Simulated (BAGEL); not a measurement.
# C3H4 (allene) at 4 levels

We compute a comparison of 4 runs (B3LYP/6-31G*, B3LYP/def2-TZVP, PBE0/def2-TZVP, RI-MP2/def2-TZVP) of C3H4 (allene). 

The results are computed with BAGEL 1.2.2.

1 further run of the same task is left out (it didn't finish).

**Experimental background.**

**Q: What is the geometry of the gas-phase molecule?**
A: Electron diffraction combined with infrared data gives equilibrium lengths of 1.3082 ± 0.001 Å for C=C and 1.076 ± 0.003 Å for C–H, with an equilibrium H–C–H angle of 118.2 ± 0.5° [2]. The thermally averaged r_g lengths at room temperature are 1.3129 ± 0.0009 Å and 1.102 ± 0.002 Å [2]. An optimised structure belongs beside the equilibrium set, since vibrational averaging lengthens C–H by 0.026 Å. The zero-point average angle, 118.3 ± 0.3° [2], agrees with the equilibrium one.

**Q: How much energy removes one electron?**
A: A reference work gives an adiabatic ionisation energy of 9.65 eV [4], slightly below the usual value of roughly 9.7 eV.

**Q: What is known of double ionisation?**
A: Electron-pair coincidence spectra of an effusive gas beam, taken with 40.8 and 100 eV photons, place the vertical energy of the first band at about 28.5 eV [3]. With the help of calculations, a substructure at 27.7 eV is assigned to the lowest triplet state of the dication, one at 28.6 eV to the lowest singlet and one at 29.5 eV to the second singlet [3]. Earlier charge-exchange experiments, quoted in the same paper, gave 28.2 ± 0.3 eV for the expected triplet ground state [3]. That agrees with the band as a whole but lies 0.5 eV above the substructure assigned to the triplet.

**Q: Where does triple ionisation begin?**
A: With 100 eV photons, the valence signal rises without structure from a possible onset near 50 eV, uncertain by almost 2 eV [3]. This is a threshold estimate, not a vertical energy.

**Q: Which thermochemical values are available?**
A: Reference works give a formation enthalpy of 191.3 kJ/mol for the ideal gas at 298 K [1] and a gas-phase proton affinity of 186.3 kcal/mol [5]. The latter belongs to an older scale, and later evaluations are about 1 kcal/mol lower.

Sources

[1] a printed reference work, on hydrocarbon photochemistry in outer planet atmospheres
[2] a printed reference work, on gas-phase structures of small organic molecules
[3] "Single photon double and triple ionisation of allene" (2021, arXiv:2108.12671)
[4] a printed reference work, on ionization energies and electron affinities of organic molecules
[5] a printed reference work, on ion-molecule reactions and isomeric ion reactivity

This is context; the session makes no direct comparison.

### 1 The molecule

C3H4: 7 atoms, total charge 0, spin state singlet. As SMILES, `C=C=C`. The coordinates come from a PBE0-D4/def2-TZVP relaxation.

Bond lengths: C1–C2 1.299 Å, C2–C3 1.299 Å, C1–H4 1.085 Å, C1–H5 1.085 Å, C3–H6 1.085 Å, C3–H7 1.085 Å. Angles: C1–C2–C3 180.0°, C2–C1–H4 121.1°, C2–C1–H5 121.1°, C2–C3–H6 121.1°, C2–C3–H7 121.1°, H4–C1–H5 117.7°, H6–C3–H7 117.7°.

### 2 A single-point energy at B3LYP/6-31G(d) (density fitting with cc-pvqz-jkfit, spherical functions) (run 1)

input.json reads:

```json
{ "bagel" : [

{
  "title" : "molecule",
  "basis" : "6-31gs.json",
  "df_basis" : "cc-pvqz-jkfit",
  "angstrom" : true,
  "geometry" : [
    { "atom" : "C", "xyz" : [      -1.043070,       0.330920,      -0.700490 ] },
    { "atom" : "C", "xyz" : [       0.000000,       0.000000,       0.000000 ] },
    { "atom" : "C", "xyz" : [       1.043060,      -0.330920,       0.700500 ] },
    { "atom" : "H", "xyz" : [      -1.944480,      -0.272700,      -0.684250 ] },
    { "atom" : "H", "xyz" : [      -1.042610,       1.220370,      -1.321810 ] },
    { "atom" : "H", "xyz" : [       1.814830,      -0.972860,       0.288850 ] },
    { "atom" : "H", "xyz" : [       1.172270,       0.025170,       1.717200 ] }
  ]
},

{ "title" : "ks", "xc_func" : "b3lyp", "charge" : 0 },

{ "title" : "print", "file" : "orbitals.molden", "orbitals" : true }

]}
```

The basis set 6-31G* is read from a file made from the Basis Set Exchange's data (not shown).

Started as:

```
BAGEL_NUM_THREADS=1 BAGEL input.json > input.out
```

The log of the run:

```text
* using 1 threads per process

  ===============================================================
  ===============================================================

  *** Geometry ***

[... 20 lines left out ...]
    * Removing 10861 points whose weight is below 1.00e-10
[... 2 lines left out ...]
  === Nuclear Repulsion ===
    59.4311344457

       - DIIS with orbital gradients will be used.

  === KS iteration (b3lyp / 6-31gs.json) ===
      0        -96.22515733          0.18957628           0.14
      1       -102.80473206          0.13006725           0.14
      2        -98.80313930          0.24083439           0.14
[... 14 lines of this table left out ...]
     17       -116.65485712          0.00000001           0.14
    * SCF iteration converged.

    * Permanent dipole moment:
           (   -0.000007,     0.000004,     0.000005) a.u.

    * METHOD: KS                                   2.78

    * METHOD: PRINT                                0.00

  ===============================================================
```

Run time: 3.3 s. Hardware: 1 thread of Arm Neoverse V2, shared host; peak memory 0.24 GiB.

### 3 The energy at B3LYP/def2-TZVP (density fitting with cc-pvqz-jkfit) (run 2)

job.json reads:

```json
{ "bagel": [

{
  "title": "molecule",
  "basis": "def2-tzvp.json",
  "df_basis": "cc-pvqz-jkfit",
  "angstrom": true,
  "geometry": [
    { "atom": "C", "xyz": [      -1.043070,       0.330920,      -0.700490 ] },
    { "atom": "C", "xyz": [       0.000000,       0.000000,       0.000000 ] },
    { "atom": "C", "xyz": [       1.043060,      -0.330920,       0.700500 ] },
    { "atom": "H", "xyz": [      -1.944480,      -0.272700,      -0.684250 ] },
    { "atom": "H", "xyz": [      -1.042610,       1.220370,      -1.321810 ] },
    { "atom": "H", "xyz": [       1.814830,      -0.972860,       0.288850 ] },
    { "atom": "H", "xyz": [       1.172270,       0.025170,       1.717200 ] }
  ]
},

{
  "title": "ks",
  "xc_func": "b3lyp"
},

{
  "title": "print",
  "file": "orbitals.molden",
  "orbitals": true
}

]}
```

The basis set def2-TZVP is read from a file made from the Basis Set Exchange's data (not shown).

Started as:

```
BAGEL_NUM_THREADS=1 BAGEL job.json > job.out
```

The log of the run:

```text
* using 1 threads per process

  ===============================================================
  ===============================================================

  *** Geometry ***

[... 20 lines left out ...]
    * Removing 10861 points whose weight is below 1.00e-10
[... 2 lines left out ...]
  === Nuclear Repulsion ===
    59.4311344457

       - DIIS with orbital gradients will be used.

  === KS iteration (b3lyp / def2-tzvp.json) ===
      0        -89.62996041          0.15259750           0.33
      1       -100.84972071          0.11007472           0.32
      2        -97.11824009          0.18944487           0.35
[... 13 lines of this table left out ...]
     16       -116.70831494          0.00000000           0.34
    * SCF iteration converged.

    * Permanent dipole moment:
           (   -0.000004,     0.000005,     0.000009) a.u.

    * METHOD: KS                                   6.27

    * METHOD: PRINT                                0.02

  ===============================================================
```

Run time: 6.9 s. Hardware: 1 thread of Arm Neoverse V2, shared host; peak memory 0.51 GiB.

Run 3 isn't shown in full; the table further down has it.

### 4 The energy at RI-MP2/def2-TZVP (density fitting with cc-pvqz-jkfit) (run 4)

input.json reads:

```json
{ "bagel": [

{
  "title": "molecule",
  "basis": "def2-tzvp.json",
  "df_basis": "cc-pvqz-jkfit",
  "angstrom": true,
  "geometry": [
    { "atom": "C", "xyz": [      -1.043070,       0.330920,      -0.700490 ] },
    { "atom": "C", "xyz": [       0.000000,       0.000000,       0.000000 ] },
    { "atom": "C", "xyz": [       1.043060,      -0.330920,       0.700500 ] },
    { "atom": "H", "xyz": [      -1.944480,      -0.272700,      -0.684250 ] },
    { "atom": "H", "xyz": [      -1.042610,       1.220370,      -1.321810 ] },
    { "atom": "H", "xyz": [       1.814830,      -0.972860,       0.288850 ] },
    { "atom": "H", "xyz": [       1.172270,       0.025170,       1.717200 ] }
  ]
},

{ "title": "hf", "charge": 0 },

{ "title": "mp2", "charge": 0, "ncore": 3 }

]}
```

The basis set def2-TZVP is read from a file made from the Basis Set Exchange's data (not shown).

Started as:

```
BAGEL_NUM_THREADS=1 BAGEL input.json > input.out
```

The log of the run:

```text
* using 1 threads per process

  ===============================================================
  ===============================================================

  *** Geometry ***

[... 31 lines left out ...]
    * SCF iteration converged.
[... 1 line left out ...]
    * Permanent dipole moment:
[... 2 lines left out ...]
    * METHOD: HF                                   0.79

  *** RHF ***

  === Nuclear Repulsion ===
    59.4311344457

      * DIIS with orbital gradients will be used.

  === RHF iteration (def2-tzvp.json) ===
      0       -115.90821025          0.00000000           0.06
    * SCF iteration converged.

    * Permanent dipole moment:
           (   -0.000003,     0.000004,     0.000003) a.u.

  === DF-MP2 calculation ===

    * freezing 3 orbitals
    * 3-index integral transformation done
    * assembly done

      MP2 correlation energy:   -0.4646849574      0.05

      MP2 total energy:       -116.3728952095

    * METHOD: MP2                                  0.19

  ===============================================================
```

It took 1.4 s on 1 thread of Arm Neoverse V2, shared host.

### 5 Overview of the runs

| run | level | frozen core orbitals | energy (Eh) | dipole moment (D) | HOMO energy (eV) | LUMO energy (eV) | wall time |
| --- | --- | --- | --- | --- | --- | --- | --- |
| 1 | B3LYP/6-31G* (density fitting with cc-pvqz-jkfit, spherical functions) | – | -116.654857 | 0.00 | -7.17 | 0.63 | 3.3 s |
| 2 | B3LYP/def2-TZVP (density fitting with cc-pvqz-jkfit) | – | -116.708315 | 0.00 | -7.50 | 0.07 | 6.9 s |
| 3 | PBE0/def2-TZVP (density fitting with cc-pvqz-jkfit) | – | -116.549758 | 0.00 | -7.73 | 0.32 | 6 s |
| 4 | RI-MP2/def2-TZVP (density fitting with cc-pvqz-jkfit) | 3 | -116.372895 | – | – | – | 1.4 s |

### 6 Outcome

```
                                          quantity          value
                               run 4: total energy  -116.37290 Eh
run 4: correlation energy (3 core orbitals frozen)     -464.7 mEh
```

In words: Over runs 1, 2, 3 the HOMO–LUMO gap runs from 7.57 eV (B3LYP/def2-TZVP) to 8.05 eV (PBE0/def2-TZVP). Totals of different functionals can't be ranked against each other. All runs together took 18 s, the longest 6.9 s.
